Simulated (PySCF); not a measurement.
# PH (SMILES [PH]): UM06-2X/cc-pVTZ

What is the energy change on altering one bond length of PH at UM06-2X/cc-pVTZ? The job is set up through a Python script.

Program for the calculation: PySCF 2.14.0.

4 further runs of the same task are left out: 4 set aside as unsound or not needed.

**Experimental background.**

The values here are for the free PH radical in the gas phase and its deuterated form PD, all taken from reference works. For the X ³Σ⁻ ground state, an equilibrium P–H bond length of 1.422 Å is tabulated [2]. Rotational analysis of the emission bands of ³¹P²H gives r₀ = 1.429 Å in the same state and 1.461 Å in the excited A ³Π state [3], so the bond lengthens by 0.032 Å on excitation. The r₀ values are effective lengths for the lowest vibrational level and include zero-point motion, which makes them longer than the equilibrium length by roughly 0.01 Å.

The rotational constants B₀, from the electronic emission spectrum, are 8.412 cm⁻¹ (X ³Σ⁻) and 8.025 cm⁻¹ (A ³Π) for ³¹P¹H, and 4.363 and 4.175 cm⁻¹ for the same two states of ³¹P²H [3]. Deuteration nearly halves B₀ because it almost doubles the reduced mass, while the drop from X to A in both isotopologues reflects the longer bond of the excited state. These constants also refer to the lowest vibrational level, and so lie slightly below the equilibrium constants.

The harmonic frequency ωₑ of the ground state is tabulated as 2380 cm⁻¹ [2], but this is an old value, and later measurements give about 2365 cm⁻¹. The electron affinity of the neutral radical is 1.03 eV [1].

Sources

[1] a printed reference work, on molecular dipole moments, polarizabilities and electron affinities
[2] a printed reference work, on ab initio calculations of small molecule properties
[3] a printed reference work, on spectroscopic constants of diatomic molecules

This is context; the session makes no direct comparison.

## (1) Starting point

The species is PH (2 atoms), meant as a triplet with charge 0. As SMILES, `[PH]`. Geometry: relaxed at PBE0-D4/def2-TZVP.

Bond lengths: P1–H2 1.428 Å.

## (2) A single-point energy at UM06-2X/cc-pVTZ

File run.py:

```python
from pyscf import gto, dft

system = gto.Mole()
system.atom = '''
P      0.000000     0.000000    -0.027609
H      0.000000     0.000000     2.671468
'''
system.basis = 'cc-pvtz'
system.max_memory = 1860
system.verbose = 3
system.spin = 2
system.unit = 'bohr'
system.build()

ks = dft.UKS(system)
ks.xc = 'm06-2x'
ks.grids.level = 5
ks.conv_tol = 1e-10
ks.kernel()
if not ks.converged:
    ks = ks.newton().run(ks.mo_coeff, ks.mo_occ)

e_final = ks.e_tot
print('E = %.10f Eh' % e_final)
```

Started as:

```
$ OMP_NUM_THREADS=1 python run.py
```

Standard output:

```text
WARN: HOMO -0.198828386725829 >= LUMO -0.198828386725831

converged SCF energy = -341.865852596924  <S^2> = 2.0071084  2S+1 = 3.0047352
E = -341.8658525969 Eh
```

Wall time 6.3 s (1 thread of Arm Neoverse V2, shared host); peak memory 0.28 GiB.

## (3) The distorted shape at the same level

File geometry.xyz:

```xyz
2
HP
P      0.000000     0.000000    -0.228820
H      0.000000     0.000000     1.413680
```

File calc.py:

```python
from pyscf import gto, dft

system = gto.M(
    atom='geometry.xyz',
    max_memory=1860,
    basis='cc-pvtz',
    spin=2,
    charge=0,
    verbose=4,
)

mf = dft.UKS(system, xc='m06-2x')
mf.grids.level = 5
mf.conv_tol = 1e-10
mf.kernel()
if not mf.converged:
    mf = mf.newton().run(mf.mo_coeff, mf.mo_occ)

energy = mf.e_tot
print('E(%s) = %.9f' % ('M06-2X', energy))
```

Started as:

```
$ OMP_NUM_THREADS=1 python calc.py
```

Standard output:

```text
PySCF version 2.14.0

[INPUT] num. atoms = 2
[INPUT] num. electrons = 16
[INPUT] charge = 0
[INPUT] spin (= nelec alpha-beta = 2S) = 2
[INPUT] symmetry False subgroup None
[INPUT] Mole.unit = angstrom
[INPUT] Symbol           X                Y                Z      unit          X                Y                Z       unit  Magmom
[INPUT]  1 P      0.000000000000   0.000000000000  -0.228820000000 AA    0.000000000000   0.000000000000  -0.432407131823 Bohr   0.0
[INPUT]  2 H      0.000000000000   0.000000000000   1.413680000000 AA    0.000000000000   0.000000000000   2.671468027775 Bohr   0.0

nuclear repulsion = 4.83266859287671
number of shells = 15
number of NR pGTOs = 75
number of NR cGTOs = 48
basis = cc-pvtz
ecp = {}

******** <class 'pyscf.dft.uks.UKS'> ********
method = UKS
initial guess = minao
damping factor = 0
level_shift factor = 0
DIIS = <class 'pyscf.scf.diis.CDIIS'>
diis_start_cycle = 1
diis_space = 8
diis_damp = 0
SCF conv_tol = 1e-10
SCF conv_tol_grad = None
SCF max_cycles = 50
direct_scf = True
direct_scf_tol = 1e-13
number electrons alpha = 9  beta = 7
XC library pyscf.dft.libxc version 7.0.0
    S. Lehtola, C. Steigemann, M. J.T. Oliveira, and M. A.L. Marques.,  SoftwareX 7, 1–5 (2018)
XC functionals = m06-2x
    Y. Zhao and D. G. Truhlar.,  Theor. Chem. Acc. 120, 215 (2008)
    Y. Zhao and D. G. Truhlar.,  Theor. Chem. Acc. 120, 215 (2008)
radial grids:
    Treutler-Ahlrichs [JCP 102, 346 (1995); DOI:10.1063/1.469408] (M4) radial grids

becke partition: Becke, JCP 88, 2547 (1988); DOI:10.1063/1.454033
pruning grids: <function nwchem_prune>
grids dens level: 5
symmetrized grids: False
atomic radii adjust function: <function treutler_atomic_radii_adjust>
small_rho_cutoff = 0
Set gradient conv threshold to 1e-05
tot grids = 67128
init E= -341.591443876631
[... the frontier-level lines of each cycle are left out ...]


cycle= 1 E= -341.844769786538  delta_E= -0.253  |g|= 0.0912  |ddm|= 0.704
cycle= 2 E= -341.851282512642  delta_E= -0.00651  |g|= 0.0373  |ddm|= 0.139
cycle= 3 E= -341.852104948994  delta_E= -0.000822  |g|= 0.00924  |ddm|= 0.039
cycle= 4 E= -341.852246257545  delta_E= -0.000141  |g|= 0.00225  |ddm|= 0.0205
cycle= 5 E= -341.852255378801  delta_E= -9.12e-06  |g|= 0.00105  |ddm|= 0.00397
cycle= 6 E= -341.852257497277  delta_E= -2.12e-06  |g|= 0.000447  |ddm|= 0.00175
cycle= 7 E= -341.852258059306  delta_E= -5.62e-07  |g|= 0.000126  |ddm|= 0.00107
cycle= 8 E= -341.852258117179  delta_E= -5.79e-08  |g|= 3.52e-05  |ddm|= 0.000397
cycle= 9 E= -341.852258120963  delta_E= -3.78e-09  |g|= 4.47e-06  |ddm|= 0.00012
cycle= 10 E= -341.852258120994  delta_E= -3.02e-11  |g|= 6.1e-07  |ddm|= 1.22e-05
Extra cycle  E= -341.852258120993  delta_E= 2.27e-13  |g|= 2.31e-07  |ddm|= 1.37e-06
converged SCF energy = -341.852258120993  <S^2> = 2.0081908  2S+1 = 3.0054556
E(M06-2X) = -341.852258121
```

It took 6.3 s on 1 thread of Arm Neoverse V2, shared host; peak memory 0.28 GiB.

## (4) What came out

At UM06-2X/cc-pVTZ:

| quantity | value |
| --- | --- |
| first shape: total energy | -341.86585 Eh |
| first shape: dipole moment | 0.48 D |
| first shape: HOMO energy (highest over α and β) | -8.21 eV |
| first shape: LUMO energy (lowest over α and β) | -2.35 eV |
| first shape: ⟨S²⟩ | 2.007 |
| distorted shape: total energy | -341.85226 Eh |
| distorted shape: dipole moment | 0.18 D |
| distorted shape: HOMO energy (highest over α and β) | -8.27 eV |
| distorted shape: LUMO energy (lowest over α and β) | -2.40 eV |
| distorted shape: ⟨S²⟩ | 2.008 |
| energy change with the P1–H2 bond stretched from 1.428 to 1.643 Å | 0.370 eV |

With the P1–H2 bond stretched from 1.428 to 1.643 Å the energy rises by 0.37 eV (35.7 kJ/mol). The first shape isn't relaxed at this level, so the change isn't measured from a minimum.
